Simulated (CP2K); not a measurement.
**S2 (SMILES S=S): UPBE0/TZV2P-MOLOPT-PBE0-GTH (core potential)**

What is the vertical ionisation energy of S2 at UPBE0/TZV2P-MOLOPT-PBE0-GTH (core potential)? 

The results are computed with CP2K 2026.2.

12 further runs of the same task are left out: 9 that didn't finish, 3 set aside as unsound or not needed.

**Experimental background.**

Reference works put the equilibrium bond length of gaseous S₂ at 1.889 Å [7] and, rounded, 1.89 Å [8]. The harmonic stretching constant is 725.68 cm⁻¹ for ³²S₂ [7], with 725.6 cm⁻¹ also tabulated [8]; both are harmonic constants, not observed fundamentals. For dissociation into two sulfur atoms, compilations give 102.6 kcal/mol at 298 K [4], a figure that recurs as the S–S bond energy [5], and a D₀ of 4.38 eV [6]. D₀ is counted from the lowest vibrational level to ground-state atoms. A well depth calculated without spin-orbit coupling should therefore exceed it by about 0.09 eV, half from zero-point energy and half from the spin-orbit splitting of the atoms. The compiled enthalpy of formation of the gas is 30.80 ± 0.2 kcal/mol at 0 K [1] and 31.02 kcal/mol at 298.15 K, the latter relative to rhombic sulfur [2]; a third table has 129.03 kJ/mol [3], which falls between them. These enthalpies involve the solid element as well as the molecule, so the dissociation energy is the more direct comparison for a molecular calculation.

The first ionisation energy is compiled as 9.36 eV [9] and 9.4 eV [8], while a photoelectron value of 9.38 eV is quoted from earlier work [10]. The compiled electron affinity is 1.66 eV [11]. Double ionisation was measured by electron-ion coincidence spectroscopy on an effusive vapour from heated HgS, with ion selection used to exclude mercury contamination [10]. Spectra taken at photon energies of 40.81 and 90 eV were very similar and place vertical double ionisation at 27.3 ± 0.8 eV, leading to the ¹Σg⁺ state formed by removing the two outermost πg electrons [10]. By comparison with calculations, the next two dication states were assigned as 1 ³Σu⁺, a weak shoulder with an energy of 28.8 ± 0.8 eV, and 1 ³Δu, a stronger peak near 30.0 ± 0.8 eV [10]. In the charge-separated channel, which yields S⁺ + S⁺, the most prominent feature lies at 30.9 ± 0.8 eV and was identified as 1 ³Πg [10]. The error ranges of neighbouring dication states overlap.

Sources

[1] a printed reference work, on enthalpies of formation of small gas molecules
[2] a printed reference work, on heats and free energies of formation of compounds
[3] a printed reference work, on thermochemical and exergy tables of inorganic chemicals
[4] a printed reference work, on bond dissociation energies of gaseous molecules
[5] a printed reference work, on lone pairs, electronegativity and diatomic bond energies
[6] a printed reference work, on spectroscopic constants of diatomic molecules
[7] a printed reference work, on spectroscopic constants of diatomic molecules
[8] a printed reference work, on atomic polarizabilities and spectroscopic constants of diatomic molecules
[9] a printed reference work, on ionic radii, ionisation potentials and electron affinities
[10] "An experimental and theoretical characterization of the electronic structure of doubly ionised disulfur" (2022, doi:10.1038/s41598-022-16327-8)
[11] a printed reference work, on molecular dipole moments, polarizabilities and electron affinities

This is context; the session makes no direct comparison.

**1. The structure to begin with**

S2 has 2 atoms, charge 0, and is taken as a triplet. As SMILES, `S=S`. The bond length is the measured one.

Bond lengths: S1–S2 1.889 Å.

**2. A single-point energy at UPBE0/TZV2P-MOLOPT-PBE0-GTH (core potential)**

Input file molecule.inp:

```
&GLOBAL
    PROJECT molecule
    RUN_TYPE ENERGY
    PRINT_LEVEL MEDIUM
&END GLOBAL

&FORCE_EVAL
    METHOD Quickstep
    &DFT
        BASIS_SET_FILE_NAME BASIS_MOLOPT_UZH
        BASIS_SET_FILE_NAME BASIS_ADMM_UZH
        POTENTIAL_FILE_NAME POTENTIAL_UZH
        CHARGE 0
        MULTIPLICITY 3
        UNRESTRICTED_KOHN_SHAM T
        &QS
            METHOD GPW
            EPS_DEFAULT 1.0E-10
        &END QS
        &MGRID
            CUTOFF 400
            REL_CUTOFF 50
            NGRIDS 4
        &END MGRID
        &POISSON
            PERIODIC NONE
            POISSON_SOLVER MULTIPOLE
        &END POISSON
        &SCF
            SCF_GUESS ATOMIC
            EPS_SCF 1.0E-06
            MAX_SCF 50
            &OT ON
                MINIMIZER DIIS
                PRECONDITIONER FULL_SINGLE_INVERSE
            &END OT
            &OUTER_SCF
                EPS_SCF 1.0E-06
                MAX_SCF 10
            &END OUTER_SCF
        &END SCF
        &XC
            &XC_FUNCTIONAL
                &PBE
                    SCALE_X 0.75
                    SCALE_C 1.0
                &END PBE
            &END XC_FUNCTIONAL
            &HF
                FRACTION 0.25
                &SCREENING
                    EPS_SCHWARZ 1.0E-09
                    SCREEN_ON_INITIAL_P F
                &END SCREENING
                &INTERACTION_POTENTIAL
                    POTENTIAL_TYPE COULOMB
                &END INTERACTION_POTENTIAL
                &MEMORY
                    MAX_MEMORY 1050
                &END MEMORY
            &END HF
        &END XC
        &AUXILIARY_DENSITY_MATRIX_METHOD
            ADMM_TYPE ADMMS
            EXCH_CORRECTION_FUNC PBEX
        &END AUXILIARY_DENSITY_MATRIX_METHOD
        ! extra output
        &PRINT
            &MOMENTS
                PERIODIC F
                REFERENCE COM
                MAX_MOMENT 1
            &END MOMENTS
            &MO_CUBES
                NLUMO 1
                NHOMO -1
                WRITE_CUBE F
            &END MO_CUBES
            &HIRSHFELD OFF
            &END HIRSHFELD
        &END PRINT
    &END DFT
    ! structure
    &SUBSYS
        &CELL
            ABC [angstrom] 7 7 8.9
            PERIODIC NONE
        &END CELL
        &COORD
            S      0.000000     0.000000     0.000000
            S      0.000000     0.000000     1.889200
        &END COORD
        &TOPOLOGY
            &CENTER_COORDINATES
            &END CENTER_COORDINATES
        &END TOPOLOGY
        &KIND S
            BASIS_SET ORB TZV2P-MOLOPT-PBE0-GTH-q6
            BASIS_SET AUX_FIT admm-tzp-q6
            POTENTIAL GTH-PBE0-q6
        &END KIND
    &END SUBSYS
&END FORCE_EVAL
```

Launch:

```console
$ OMP_NUM_THREADS=1 cp2k.psmp -i molecule.inp -o molecule.out
```

The program printed, cut to the lines that bear on the results:

```text
CP2K| version string:                                       CP2K version 2026.2
[...]
 GLOBAL| Method name                                                        CP2K
[...]
 GLOBAL| Run type                                                         ENERGY
[...]
 DFT| Spin unrestricted (spin-polarized) Kohn-Sham calculation               UKS
 DFT| Multiplicity                                                             3
[...]
 DFT| Charge                                                                   0
[...]
 FUNCTIONAL| PBE:
 QS| Method:                                                                 GPW
[...]
 QS| Density cutoff [a.u.]:                                                200.0
[...]
 QS| Relative density cutoff [a.u.]:                                        25.0
[...]
                             - Atoms:                                          2
[...]
                             - Spherical basis functions:                     58
[...]
 Number of electrons:                                                          7
[...]
     1 OT DIIS     0.80E-01    2.4     0.08106539       -19.9063780092 -1.99E+01
[...]
    25 OT DIIS     0.80E-01    2.3     0.00000086       -20.4108736297 -1.41E-10
  *** SCF run converged in    25 steps ***
[...]
  Overlap energy of the core charge distribution:               0.00000002691493
  Self energy of the core charge distribution:                -47.87818517242722
  Core Hamiltonian energy:                                     10.67155367951058
  Hartree energy:                                              21.22426774738841
  Exchange-correlation energy:                                 -3.42754096743128
  Hartree-Fock Exchange energy:                                -1.00096894362631
  Total energy:                                               -20.41087362967090
[...]
                     Mulliken Population Analysis
 #  Atom  Element  Kind  Atomic population (alpha,beta) Net charge  Spin moment
       1     S        1         3.499998     2.500002     0.000001     0.999996
       2     S        1         3.500002     2.499998    -0.000001     1.000004
 # Total charge and spin        7.000000     5.000000    -0.000000     2.000000
[...]
  Dipole moment [Debye]
    X=  0.6485594E-06 Y=  0.7350643E-06 Z= -0.3604672E-05  Total=      0.0000037
[...]
 HOMO - LUMO gap [eV] :    5.754984
 ENERGY| Total FORCE_EVAL ( QS ) energy [hartree]            -20.410873629670899
[...]
```

Wall time 60 s (1 thread of Arm Neoverse V2, shared host); peak memory 0.65 GiB.

**3. The doublet cation at the same level**

Input file molecule.xyz:

```xyz
2

S      0.000000     0.000000     0.000000
S      0.000000     0.000000     1.889200
```

Input file run.inp:

```
&FORCE_EVAL
    METHOD QS
    &DFT
        BASIS_SET_FILE_NAME BASIS_MOLOPT_UZH
        BASIS_SET_FILE_NAME BASIS_ADMM_UZH
        POTENTIAL_FILE_NAME POTENTIAL_UZH
        CHARGE 1
        MULTIPLICITY 2
        UNRESTRICTED_KOHN_SHAM T
        ! Quickstep
        &QS
            METHOD GPW
            EPS_DEFAULT 1.0E-10
        &END QS
        ! plane-wave cutoff in Ry
        &MGRID
            CUTOFF 400
            REL_CUTOFF 50
            NGRIDS 4
        &END MGRID
        ! isolated system
        &POISSON
            PERIODIC NONE
            POISSON_SOLVER MULTIPOLE
        &END POISSON
        ! SCF settings
        &SCF
            SCF_GUESS ATOMIC
            EPS_SCF 1.0E-06
            MAX_SCF 50
            &OT
                MINIMIZER DIIS
                PRECONDITIONER FULL_SINGLE_INVERSE
            &END OT
            &OUTER_SCF
                EPS_SCF 1.0E-06
                MAX_SCF 5
            &END OUTER_SCF
        &END SCF
        ! exchange and correlation
        &XC
            &XC_FUNCTIONAL
                &PBE
                    SCALE_X 0.75
                    SCALE_C 1.0
                &END PBE
            &END XC_FUNCTIONAL
            ! exact exchange
            &HF
                FRACTION 0.25
                &SCREENING
                    EPS_SCHWARZ 1.0E-09
                &END SCREENING
                &MEMORY
                    MAX_MEMORY 1050
                &END MEMORY
            &END HF
        &END XC
        &AUXILIARY_DENSITY_MATRIX_METHOD
            ADMM_TYPE ADMMS
            EXCH_CORRECTION_FUNC PBEX
        &END AUXILIARY_DENSITY_MATRIX_METHOD
        ! extra output
        &PRINT
            &MOMENTS
                PERIODIC F
                REFERENCE COM
                MAX_MOMENT 1
            &END MOMENTS
            &MO_CUBES
                NLUMO 3
                NHOMO -1
                WRITE_CUBE F
            &END MO_CUBES
            &HIRSHFELD OFF
            &END HIRSHFELD
        &END PRINT
    &END DFT
    ! structure
    &SUBSYS
        ! vacuum box
        &CELL
            ABC 7 7 8.9
            PERIODIC NONE
        &END CELL
        &TOPOLOGY
            COORD_FILE_NAME molecule.xyz
            COORD_FILE_FORMAT XYZ
            &CENTER_COORDINATES
            &END CENTER_COORDINATES
        &END TOPOLOGY
        &KIND S
            BASIS_SET ORB TZV2P-MOLOPT-PBE0-GTH-q6
            BASIS_SET AUX_FIT admm-tzp-q6
            POTENTIAL GTH-PBE0-q6
        &END KIND
    &END SUBSYS
&END FORCE_EVAL

&GLOBAL
    PROJECT run
    RUN_TYPE ENERGY
    PRINT_LEVEL MEDIUM
&END GLOBAL
```

Launch:

```console
$ OMP_NUM_THREADS=1 cp2k.psmp -i run.inp -o run.out
```

The program printed, cut to the lines that bear on the results:

```text
CP2K| version string:                                       CP2K version 2026.2
[...]
 GLOBAL| Method name                                                        CP2K
[...]
 GLOBAL| Run type                                                         ENERGY
[...]
 DFT| Spin unrestricted (spin-polarized) Kohn-Sham calculation               UKS
 DFT| Multiplicity                                                             2
[...]
 DFT| Charge                                                                   1
[...]
 FUNCTIONAL| PBE:
 QS| Method:                                                                 GPW
[...]
 QS| Density cutoff [a.u.]:                                                200.0
[...]
 QS| Relative density cutoff [a.u.]:                                        25.0
[...]
                             - Atoms:                                          2
[...]
                             - Spherical basis functions:                     58
[...]
 Number of electrons:                                                          6
[...]
     1 OT DIIS     0.80E-01    2.4     0.09122048       -19.3962617554 -1.94E+01
[...]
    44 OT DIIS     0.80E-01    2.3     0.00000052       -20.0563125225 -2.99E-09
  *** SCF run converged in    44 steps ***
[...]
  Overlap energy of the core charge distribution:               0.00000002691493
  Self energy of the core charge distribution:                -47.87818517242722
  Core Hamiltonian energy:                                     10.25424784990238
  Hartree energy:                                              21.64504059023948
  Exchange-correlation energy:                                 -3.16336271787313
  Hartree-Fock Exchange energy:                                -0.91405309930362
  Total energy:                                               -20.05631252254719
[...]
                     Mulliken Population Analysis
 #  Atom  Element  Kind  Atomic population (alpha,beta) Net charge  Spin moment
       1     S        1         3.000031     2.499967     0.500002     0.500063
       2     S        1         2.999969     2.500033     0.499998     0.499937
 # Total charge and spin        6.000000     5.000000     1.000000     1.000000
[...]
  Dipole moment [Debye]
    X= -0.2081228E-06 Y= -0.1635559E-06 Z= -0.1323748E-04  Total=      0.0000132
[...]
 HOMO - LUMO gap [eV] :    4.814870
 ENERGY| Total FORCE_EVAL ( QS ) energy [hartree]            -20.056312522547188
[...]
```

Wall time 11 min (1 thread of Arm Neoverse V2, shared host); peak memory 0.65 GiB.

**4. Outcome**

At UPBE0/TZV2P-MOLOPT-PBE0-GTH (core potential):

```
                                          quantity         value
                          triplet S2: total energy  -20.41087 Eh
                         triplet S2: dipole moment        0.00 D
    triplet S2: HOMO energy (highest over α and β)      -6.96 eV
     triplet S2: LUMO energy (lowest over α and β)      -3.37 eV
                                  triplet S2: ⟨S²⟩         2.011
                      doublet cation: total energy  -20.05631 Eh
doublet cation: HOMO energy (highest over α and β)     -14.65 eV
 doublet cation: LUMO energy (lowest over α and β)     -12.32 eV
                              doublet cation: ⟨S²⟩         0.757
vertical ionisation energy (to the doublet cation)      9.648 eV
```

What this shows: Removing an electron at fixed nuclei costs 9.65 eV (222 kcal/mol).
